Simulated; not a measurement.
# Co: other elements on the same sites, part 3 of 4

The structure type of Co is kept and its elements are changed: Co → Pb. Wanted are volume, gap and formation energy of each.

DFT PBE, scalar-relativistic, plane waves, PAW.

### Step 7. A loose first relaxation (Pb)

File input.yaml:

```yaml
crystal:
  lattice:
    - [2.7522811333, 0.0, 0.0]
    - [-1.3761405667, 2.3835453798, 0.0]
    - [0.0, 0.0, 8.9400904624]
  atoms:
    - { symbol: Pb, position: [0.0, 0.0, 0.0] }
    - { symbol: Pb, position: [0.3333333333, 0.6666666667, 0.25] }
    - { symbol: Pb, position: [0.0, 0.0, 0.5] }
    - { symbol: Pb, position: [0.6666666667, 0.3333333333, 0.75] }
basis:
  ecutwfc: 420
kpoints:
  mp_grid: { grid: [12, 12, 2] }
hamiltonian:
  xc: pbe
scf:
  occupations: { method: gaussian, width: 0.1 }
output:
  forces: true
  stress: true
  eigenvalues: true
relax:
  adjacent_minimum: "off"
  f_tol: 0.05
  max_steps: 60
  cell: { stress_tol: 0.5 }
```

The run is started by

```
> dft run input.yaml --threads 1 --pin off --max-ram 2560MiB --backend cpu --events-out ev --progress --plain --runs-dir out
```

Output:

```text
Warning: RAYON_NUM_THREADS=1 ignored (pool sized by the plan → 1); use --threads N
Engine: dft, aarch64-unknown-linux-gnu
Pseudopotentials: kind: paw
Pseudopotential: Pb, paw, valence charge 14, recommended cutoff 420 eV (normal), Pb.paw
Functional definition: PBE
  parameter kappa = 0.804
  parameter beta = 0.06672455060314922
  exchange = pbe_x(kappa = kappa, mu = beta*pi^2/3)
  correlation = pbe_c(beta = beta)
Crystal: 4 atoms, lattice volume = 58.649 Å³
Basis set: ecut = 420 eV, 1151 PW (Γ), exchange–correlation on 40×40×120 points (8 copies of the dense FFT grid, shifted against one another)
Bands: 34, of which v1, the nominal top of the filled ones, is band 28 counted from 1 (27 counted from 0)
Symmetry: 24 space group operations
Space group: P63/mmc (ITA 194), of the structure as read, at distance tolerance 3.9e-5 Å
k-points: 38 of 288
Non-local potential: Pb, projectors of the file, l = 0: 2, l = 1: 2, l = 2: 2, l = 3: 2
PAW form: soft (Blöchl's): semilocal exchange-correlation on the pseudo side does not see the compensation charge
PAW one-centre angular grid: Pb, 590 points (default); XC on 64 Gauss nodes
Initial density: superposition of atomic densities (neutral atoms: chi_scale 0, normalization atom), corrected by the library's trained network
Initial wavefunctions: pseudopotential atomic-orbital guess
Functional: x = pbe(κ = 0.804, μ = 0.2195149727645171), c = pbe(β = 0.06672455060314922)
SCF iter   1: F=—  HF=-47604.660819 eV  |F-HF|=—  |Δ(HF+E_count)|=         —  Δρ=6.52e-3  dr2=2.49e-2  ethr=1.77e-3  ⟨swp⟩=12.9  Hψ=8847  notcnv=0  defer=1
preconditioner: auto → Kerker (q_TF=auto, 2.707 Å⁻¹)  [metal: Δε(μ)=0.027 eV  Ē_g=20.056 eV  σ=0.100 eV  W_gap=0.15  n_scr=12 (ndim 8)  ℏωp=36.3 eV  f_vac=0.000  D(μ)=2.34/eV (n_scr^D=12)]
SCF iter   2: F=—  HF=-47604.659225 eV  |F-HF|=—  |Δ(HF+E_count)|=   1.59e-3  Δρ=3.94e-3  dr2=1.05e-2  ethr=4.45e-5  ⟨swp⟩=3.1  Hψ=2702  notcnv=0  defer=10
SCF iter   3: F=—  HF=-47604.656444 eV  |F-HF|=—  |Δ(HF+E_count)|=   2.78e-3  Δρ=8.14e-4  dr2=4.12e-4  ethr=1.88e-5  ⟨swp⟩=2.1  Hψ=2300  notcnv=0  defer=9
SCF iter   4: F=—  HF=-47604.656431 eV  |F-HF|=—  |Δ(HF+E_count)|=   1.33e-5  Δρ=1.38e-4  dr2=2.32e-5  ethr=7.36e-7  ⟨swp⟩=2.9  Hψ=2560  notcnv=0  defer=9
SCF iter   5: F=—  HF=-47604.656419 eV  |F-HF|=—  |Δ(HF+E_count)|=   1.17e-5  Δρ=4.90e-5  dr2=9.51e-7  ethr=4.15e-8  ⟨swp⟩=2.8  Hψ=2282  notcnv=0  defer=9
SCF iter   6: F=-47604.656420 eV  HF=-47604.656420 eV  |F-HF|=1.24e-8  |Δ(HF+E_count)|=   6.04e-7  Δρ=9.33e-6  dr2=4.10e-8  ethr=1.79e-10  ⟨swp⟩=15.0  Hψ=10179  notcnv=0
SCF 1 converged in 6 iterations: F = -47604.656420 eV  dr2 = 4.10e-8
relax step   1: F+E_penalty+E_count = -47604.65641991 eV  Δ(F+E_penalty+E_count) = +0.000e0 eV  max|allowed force component| = 1.295e-16 eV/Å  Δτ_max = 0.0000 Å  P = +209.360 GPa  Ω = 58.649 Å³  (6 SCF iters, dr2 threshold 1.00e-7 eV, accepted)
Crystal: 4 atoms, lattice volume = 67.644 Å³
Basis set: ecut = 420 eV, 1315 PW (Γ), exchange–correlation on 40×40×120 points (8 copies of the dense FFT grid, shifted against one another)
Initial density: handed on by an earlier stage of this run
Initial wavefunctions: those handed on with the density
iter 1 solved again at ethr=3.44e-5 eV; its pass at ethr=3.10e-3 eV (dr2=1.92e-2 eV) is discarded
SCF iter   1: F=—  HF=-47613.632596 eV  |F-HF|=—  |Δ(HF+E_count)|=         —  Δρ=6.02e-3  dr2=2.03e-2  ethr=3.44e-5  ⟨swp⟩=1.9  Hψ=10133  notcnv=0
preconditioner: auto → Kerker (q_TF=auto, 2.644 Å⁻¹)  [metal: Δε(μ)=0.031 eV  Ē_g=19.136 eV  σ=0.100 eV  W_gap=0.17  n_scr=24 (ndim 8)  ℏωp=33.8 eV  f_vac=0.000  D(μ)=2.02/eV (n_scr^D=6)]
SCF iter   2: F=—  HF=-47613.631119 eV  |F-HF|=—  |Δ(HF+E_count)|=   1.48e-3  Δρ=3.86e-3  dr2=8.36e-3  ethr=3.44e-5  ⟨swp⟩=1.0  Hψ=1293  notcnv=0
SCF iter   3: F=—  HF=-47613.630398 eV  |F-HF|=—  |Δ(HF+E_count)|=   7.20e-4  Δρ=1.10e-3  dr2=4.51e-4  ethr=1.49e-5  ⟨swp⟩=2.0  Hψ=2362  notcnv=0
SCF iter   4: F=—  HF=-47613.630400 eV  |F-HF|=—  |Δ(HF+E_count)|=   1.38e-6  Δρ=4.86e-4  dr2=1.59e-4  ethr=8.06e-7  ⟨swp⟩=2.0  Hψ=2354  notcnv=0
SCF iter   5: F=—  HF=-47613.630311 eV  |F-HF|=—  |Δ(HF+E_count)|=   8.89e-5  Δρ=1.73e-4  dr2=1.97e-5  ethr=2.83e-7  ⟨swp⟩=2.3  Hψ=2337  notcnv=0
SCF iter   6: F=—  HF=-47613.630304 eV  |F-HF|=—  |Δ(HF+E_count)|=   6.88e-6  Δρ=3.10e-5  dr2=6.28e-7  ethr=3.52e-8  ⟨swp⟩=2.0  Hψ=2309  notcnv=0
SCF iter   7: F=-47613.630304 eV  HF=-47613.630304 eV  |F-HF|=8.50e-9  |Δ(HF+E_count)|=   2.26e-7  Δρ=4.12e-6  dr2=1.25e-8  ethr=7.14e-10  ⟨swp⟩=8.3  Hψ=6684  notcnv=0
SCF 2 converged in 7 iterations: F = -47613.630304 eV  dr2 = 1.25e-8
relax step   2: F+E_penalty+E_count = -47613.63030355 eV  Δ(F+E_penalty+E_count) = -8.974e0 eV  max|allowed force component| = 6.939e-17 eV/Å  Δτ_max = 0.0000 Å  P = +119.744 GPa  Ω = 67.644 Å³  energy of the carried Pulay correction = -4.216e-3 eV  (7 SCF iters, dr2 threshold 4.00e-7 eV, accepted)
Crystal: 4 atoms, lattice volume = 77.336 Å³
Basis set: ecut = 420 eV, 1497 PW (Γ), exchange–correlation on 40×40×120 points (8 copies of the dense FFT grid, shifted against one another)
iter 1 solved again at ethr=2.39e-5 eV; its pass at ethr=3.10e-3 eV (dr2=1.34e-2 eV) is discarded
SCF iter   1: F=—  HF=-47619.136033 eV  |F-HF|=—  |Δ(HF+E_count)|=         —  Δρ=4.52e-3  dr2=1.40e-2  ethr=2.39e-5  ⟨swp⟩=1.8  Hψ=9891  notcnv=0
preconditioner: auto → Resta (q_TF=auto, 2.585 Å⁻¹)  ε∞=4.0  [insulator: Δε(μ)=0.136 eV  Ē_g=18.268 eV  σ=0.100 eV  W_gap=0.66  n_scr=26 (ndim 8)  ℏωp=31.6 eV  f_vac=0.000  D(μ)=1.89/eV (n_scr^D=6)  ε∞_Penn≈4.0]
SCF iter   2: F=—  HF=-47619.134199 eV  |F-HF|=—  |Δ(HF+E_count)|=   1.83e-3  Δρ=2.58e-3  dr2=3.77e-3  ethr=2.39e-5  ⟨swp⟩=2.0  Hψ=2352  notcnv=0
SCF iter   3: F=—  HF=-47619.134027 eV  |F-HF|=—  |Δ(HF+E_count)|=   1.71e-4  Δρ=4.81e-4  dr2=7.13e-5  ethr=6.73e-6  ⟨swp⟩=2.0  Hψ=2356  notcnv=0
SCF iter   4: F=—  HF=-47619.133993 eV  |F-HF|=—  |Δ(HF+E_count)|=   3.45e-5  Δρ=3.80e-5  dr2=5.59e-7  ethr=1.27e-7  ⟨swp⟩=2.0  Hψ=1471  notcnv=0
SCF iter   5: F=-47619.133993 eV  HF=-47619.133993 eV  |F-HF|=4.47e-9  |Δ(HF+E_count)|=   3.54e-7  Δρ=7.82e-6  dr2=3.16e-8  ethr=7.14e-10  ⟨swp⟩=8.5  Hψ=6449  notcnv=0
SCF 3 converged in 5 iterations: F = -47619.133993 eV  dr2 = 3.16e-8
relax step   3: F+E_penalty+E_count = -47619.13399311 eV  Δ(F+E_penalty+E_count) = -5.504e0 eV  max|allowed force component| = 7.170e-17 eV/Å  Δτ_max = 0.0000 Å  P = +67.409 GPa  Ω = 77.336 Å³  energy of the carried Pulay correction = -7.824e-3 eV  (5 SCF iters, dr2 threshold 4.00e-7 eV, accepted)
[... from here on, the SCF cycles and remarks between the steps are left out ...]
relax step   4: F+E_penalty+E_count = -47622.39969976 eV  Δ(F+E_penalty+E_count) = -3.266e0 eV  max|allowed force component| = 8.327e-17 eV/Å  Δτ_max = 0.0000 Å  P = +35.434 GPa  Ω = 87.797 Å³  energy of the carried Pulay correction = -1.096e-2 eV  (5 SCF iters, dr2 threshold 4.00e-7 eV, accepted)
relax step   5: F+E_penalty+E_count = -47624.08909219 eV  Δ(F+E_penalty+E_count) = -1.689e0 eV  max|allowed force component| = 5.089e-17 eV/Å  Δτ_max = 0.0000 Å  P = +14.345 GPa  Ω = 98.986 Å³  energy of the carried Pulay correction = -1.369e-2 eV  (5 SCF iters, dr2 threshold 4.00e-7 eV, accepted)
relax step   6: F+E_penalty+E_count = -47624.49849708 eV  Δ(F+E_penalty+E_count) = -4.094e-1 eV  max|allowed force component| = 2.082e-17 eV/Å  Δτ_max = 0.0000 Å  P = -3.141 GPa  Ω = 111.239 Å³  energy of the carried Pulay correction = -1.614e-2 eV  (5 SCF iters, dr2 threshold 4.00e-7 eV, accepted)
relax step   7: F+E_penalty+E_count = -47624.52212151 eV  Δ(F+E_penalty+E_count) = -2.362e-2 eV  max|allowed force component| = 3.585e-17 eV/Å  Δτ_max = 0.0000 Å  P = +0.120 GPa  Ω = 108.821 Å³  energy of the carried Pulay correction = -1.569e-2 eV  (4 SCF iters, dr2 threshold 4.00e-7 eV, accepted)
relax step   8: F+E_penalty+E_count = -47625.16352778 eV  Δ(F+E_penalty+E_count) = -6.414e-1 eV  max|allowed force component| = 3.238e-17 eV/Å  Δτ_max = 0.0000 Å  P = +9.315 GPa  Ω = 108.821 Å³  stress off target by 9.79e0 GPa  SCF on the basis re-selected at this cell (its energy is not comparable with the rows above)  (6 SCF iters)
relax step   9: F+E_penalty+E_count = -47625.46645313 eV  Δ(F+E_penalty+E_count) = -3.029e-1 eV  max|allowed force component| = 8.095e-18 eV/Å  Δτ_max = 0.0000 Å  P = +4.921 GPa  Ω = 115.725 Å³  energy of the carried Pulay correction = -1.042e-3 eV  (5 SCF iters, dr2 threshold 4.00e-7 eV, accepted)
relax step  10: F+E_penalty+E_count = -47625.63561712 eV  Δ(F+E_penalty+E_count) = -1.692e-1 eV  max|allowed force component| = 2.891e-17 eV/Å  Δτ_max = 0.0000 Å  P = +0.295 GPa  Ω = 126.821 Å³  energy of the carried Pulay correction = -2.516e-3 eV  (5 SCF iters, dr2 threshold 4.00e-7 eV, accepted)
Basis set: ecut = 420 eV, 2485 PW (Γ), exchange–correlation on 50×50×150 points (8 copies of the dense FFT grid, shifted against one another)
iter 1 solved again at ethr=1.24e-8 eV; its pass at ethr=3.10e-3 eV (dr2=6.92e-6 eV) is discarded
SCF iter   1: F=—  HF=-47625.637974 eV  |F-HF|=—  |Δ(HF+E_count)|=         —  Δρ=1.74e-4  dr2=7.60e-6  ethr=1.24e-8  ⟨swp⟩=3.9  Hψ=10403  notcnv=0
preconditioner: auto → Kerker (q_TF=auto, 2.381 Å⁻¹)  [metal: Δε(μ)=0.055 eV  Ē_g=15.995 eV  σ=0.100 eV  W_gap=0.30  n_scr=38 (ndim 8)  ℏωp=24.7 eV  f_vac=0.000  D(μ)=2.71/eV (n_scr^D=6)]
SCF iter   2: F=—  HF=-47625.637991 eV  |F-HF|=—  |Δ(HF+E_count)|=   1.73e-5  Δρ=8.93e-5  dr2=1.74e-6  ethr=1.24e-8  ⟨swp⟩=3.0  Hψ=2489  notcnv=0
SCF iter   3: F=—  HF=-47625.637991 eV  |F-HF|=—  |Δ(HF+E_count)|=   4.68e-7  Δρ=1.35e-5  dr2=8.03e-8  ethr=3.10e-9  ⟨swp⟩=2.0  Hψ=2347  notcnv=0
SCF iter   4: F=-47625.637991 eV  HF=-47625.637991 eV  |F-HF|=6.84e-10  |Δ(HF+E_count)|=   6.72e-8  Δρ=1.02e-6  dr2=1.57e-9  ethr=7.14e-12  ⟨swp⟩=4.4  Hψ=5901  notcnv=0
SCF 11 converged in 4 iterations: F = -47625.637991 eV  dr2 = 1.57e-9
relax step  11: F+E_penalty+E_count = -47625.63799090 eV  Δ(F+E_penalty+E_count) = -2.374e-3 eV  max|allowed force component| = 9.830e-18 eV/Å  Δτ_max = 0.0000 Å  P = +0.293 GPa  Ω = 126.821 Å³  stress off target by 4.94e-1 GPa  SCF on the basis re-selected at this cell (its energy is not comparable with the rows above)  (4 SCF iters)
basis re-selected at this cell: Δ(F+E_penalty+E_count) = -2.374e-3 eV, ΔP = -0.002 GPa vs the last step (what re-selecting the basis moved, of the pressure what is left beyond the Pulay correction that the steps carried, after the strain that the cell walked since its last selection, with what the two solves' SCF thresholds leave and, on support functions, any second-order correction that the steps lacked; it is no measure of the basis error at this ecutwfc). The dense FFT grid was sized anew with the basis: this SCF ran on 25×25×75 points, the steps before it on 24×24×75, so part of this shift can come from that change (see relax.cell in the input reference). This SCF's stress stands 4.94e-1 GPa from its target on what of the cell is left free (relax.cell.stress_tol is 5.00e-1 GPa) and its largest allowed force component is 9.83e-18 eV/Å (relax.f_tol is 5.00e-2 eV/Å): within both
SCF converged after 4 iterations
Free energy (F): -47625.637991 eV
Harris-Foulkes:  -47625.637991 eV  (|F-HF|=6.84e-10)
Internal energy: -47625.624450 eV  (E = F + TS)
E sigma→0 (E₀):  -47625.631220 eV
Entropy (-TS):   -0.013541 eV (-3.385 meV/atom)
Fermi energy:    10.454888 eV
--- Per-component energies (eV) ---
  E_band       = -181.722632
  E_kinetic    = 1153.791158
  E_local      = -4181.946462  (includes V_loc(G=0)·N_el)
  E_nonlocal   = 1398.157061
  E_hartree    = 1657.859532
  E_xc         = -882.346087
  E_vxc        = -528.927837  (∫ρ·V_xc dr)
  E_paw        = -41621.979197  (= ΣΔE_a)
  E_vpaw       = -1338.514814  (= ΣTr[D̂ρ^β])
  E_aug_tail   = 0.000192  (compensation charges beyond the density's cutoff)
  E_ewald      = -5149.160648
  E_smearing   = -0.013541  (= −TS)
  E_closure    = 0.000000  (closes the sum)
  Σ components = -47625.637991   (vs F -47625.637991, Δ=0.00e0)
--- Forces (eV/Å), atoms counted from 1 ---
  atom   1  Pb    -0.00000000    -0.00000000    -0.00000000
  atom   2  Pb    -0.00000000     0.00000000     0.00000000
  atom   3  Pb    -0.00000000    -0.00000000     0.00000000
  atom   4  Pb     0.00000000    -0.00000000     0.00000000
  max |Σ_I F_I| component: 6.94e-18 eV/Å
--- Stress (GPa, compression-positive) ---
        0.192571       0.000000       0.000000
        0.000000       0.192571       0.000000
        0.000000       0.000000       0.494472
  P = ⅓ Tr σ = 0.2932 GPa (2.932 kbar)
--- Band table (eV; the first three rows and the last of 38) ---
  k-point 0: bands = ["-6.7615", "-6.7469", "-6.7469", "-6.7420", "-6.7420", "-6.7369", "-6.7254", "-6.7138", "-6.7082", "-6.7082", "-6.6880", "-6.6880", "-6.6422", "-6.6422", "-6.6059", "-6.6059", "-6.5586", "-6.5586", "-6.4952", "-6.4952", "-1.1454", "0.0894", "0.1044", "2.6560", "6.4444", "11.5572", "11.5667", "15.0968", "15.0968", "15.9241", "15.9241", "15.9856", "15.9856", "16.9871"]
  k-point 1: bands = ["-6.7520", "-6.7520", "-6.7325", "-6.7325", "-6.7325", "-6.7325", "-6.7168", "-6.7168", "-6.7166", "-6.7166", "-6.7166", "-6.7166", "-6.6229", "-6.6229", "-6.6229", "-6.6229", "-6.5214", "-6.5214", "-6.5214", "-6.5214", "-0.8338", "-0.8338", "1.5492", "1.5492", "8.2006", "8.2006", "15.3345", "15.3345", "15.3345", "15.3345", "15.4439", "15.4439", "16.6595", "16.6595"]
  k-point 2: bands = ["-6.7579", "-6.7525", "-6.7490", "-6.7411", "-6.7334", "-6.7308", "-6.7247", "-6.7211", "-6.6966", "-6.6922", "-6.6798", "-6.6755", "-6.6525", "-6.6464", "-6.6016", "-6.6002", "-6.5624", "-6.5589", "-6.5053", "-6.4935", "-1.0366", "0.1956", "0.2105", "2.7304", "6.5736", "11.5620", "11.5767", "13.8994", "14.6495", "14.9119", "14.9907", "15.6768", "15.7091", "16.1495"]
  k-point 37: bands = ["-6.8159", "-6.8159", "-6.7543", "-6.7543", "-6.6751", "-6.6751", "-6.6651", "-6.6651", "-6.6411", "-6.6411", "-6.6366", "-6.6366", "-6.5891", "-6.5891", "-6.5742", "-6.5742", "-6.5154", "-6.5154", "-6.4901", "-6.4901", "3.0029", "3.0029", "3.0127", "3.0127", "7.6771", "7.6771", "8.5575", "8.5575", "9.4220", "9.4220", "9.6324", "9.6324", "13.4511", "13.4511"]
--- Relaxed structure (9 steps of the walk, 9 accepted, 2 SCFs on fresh bases) ---
  F+E_penalty+E_count = -47625.63799090 eV   max|allowed force component| = 9.830e-18 eV/Å   (the final SCF, on the basis selected at the relaxed cell)
  cell:  # Å, volume = 126.8214 Å³
    - [3.6140580116097434, 3.7906285206206087e-11, 0.0]
    - [-1.8070290058376999, 3.1298660487857606, 0.0]
    - [0.0, 0.0, 11.211709373681948]
  atoms:
    - { symbol: Pb, position: [1.4000988038386485e-35, 4.986940452779562e-35, -2.2720734725939394e-36] }
    - { symbol: Pb, position: [0.33333333333333326, 0.6666666666666669, 0.24999999999999997] }
    - { symbol: Pb, position: [6.365458875201267e-36, 2.293571769421914e-35, 0.49999999999999994] }
    - { symbol: Pb, position: [0.6666666666666667, 0.3333333333333333, 0.7499999999999999] }
```

It took 54 s on 1 thread of Arm Neoverse V2, shared host; peak memory 0.43 GiB.

Step by step:

```
step  E - E(step 1) (eV/cell)  largest force component (eV/Å)  pressure (GPa)  volume (Å³)
   1                   0.0000                          0.0000          209.36        58.65
   2                  -8.9739                          0.0000          119.74        67.64
   3                 -14.4776                          0.0000           67.41        77.34
   4                 -17.7433                          0.0000           35.43        87.80
   5                 -19.4327                          0.0000           14.34        98.99
   6                 -19.8421                          0.0000           -3.14       111.24
   7                 -19.8657                          0.0000            0.12       108.82
   8                 -20.5071                          0.0000            9.32       108.82
   9                 -20.8100                          0.0000            4.92       115.72
  10                 -20.9792                          0.0000            0.30       126.82
  11                 -20.9816                          0.0000            0.29       126.82
```

Step 1 is the start. Steps 8, 11 each repeat the geometry before them on a plane-wave basis chosen anew, so the energy can jump there without any move.

|  | before | after | change |
| --- | --- | --- | --- |
| a (Å) | 2.752 | 3.614 | +31.3 % |
| b (Å) | 2.752 | 3.614 | +31.3 % |
| c (Å) | 8.940 | 11.212 | +25.4 % |
| volume (Å³/atom) | 14.66 | 31.71 | +116.2 % |
| shortest distance (Å) | 2.742 | 3.494 | +27.4 % |
| space group (0.01 Å) | P6_3/mmc | P6_3/mmc | same |

Forces and stress were held to the start's 24 operations: a distortion of lower symmetry was not tested.

(Continued in part 4 of 4.)
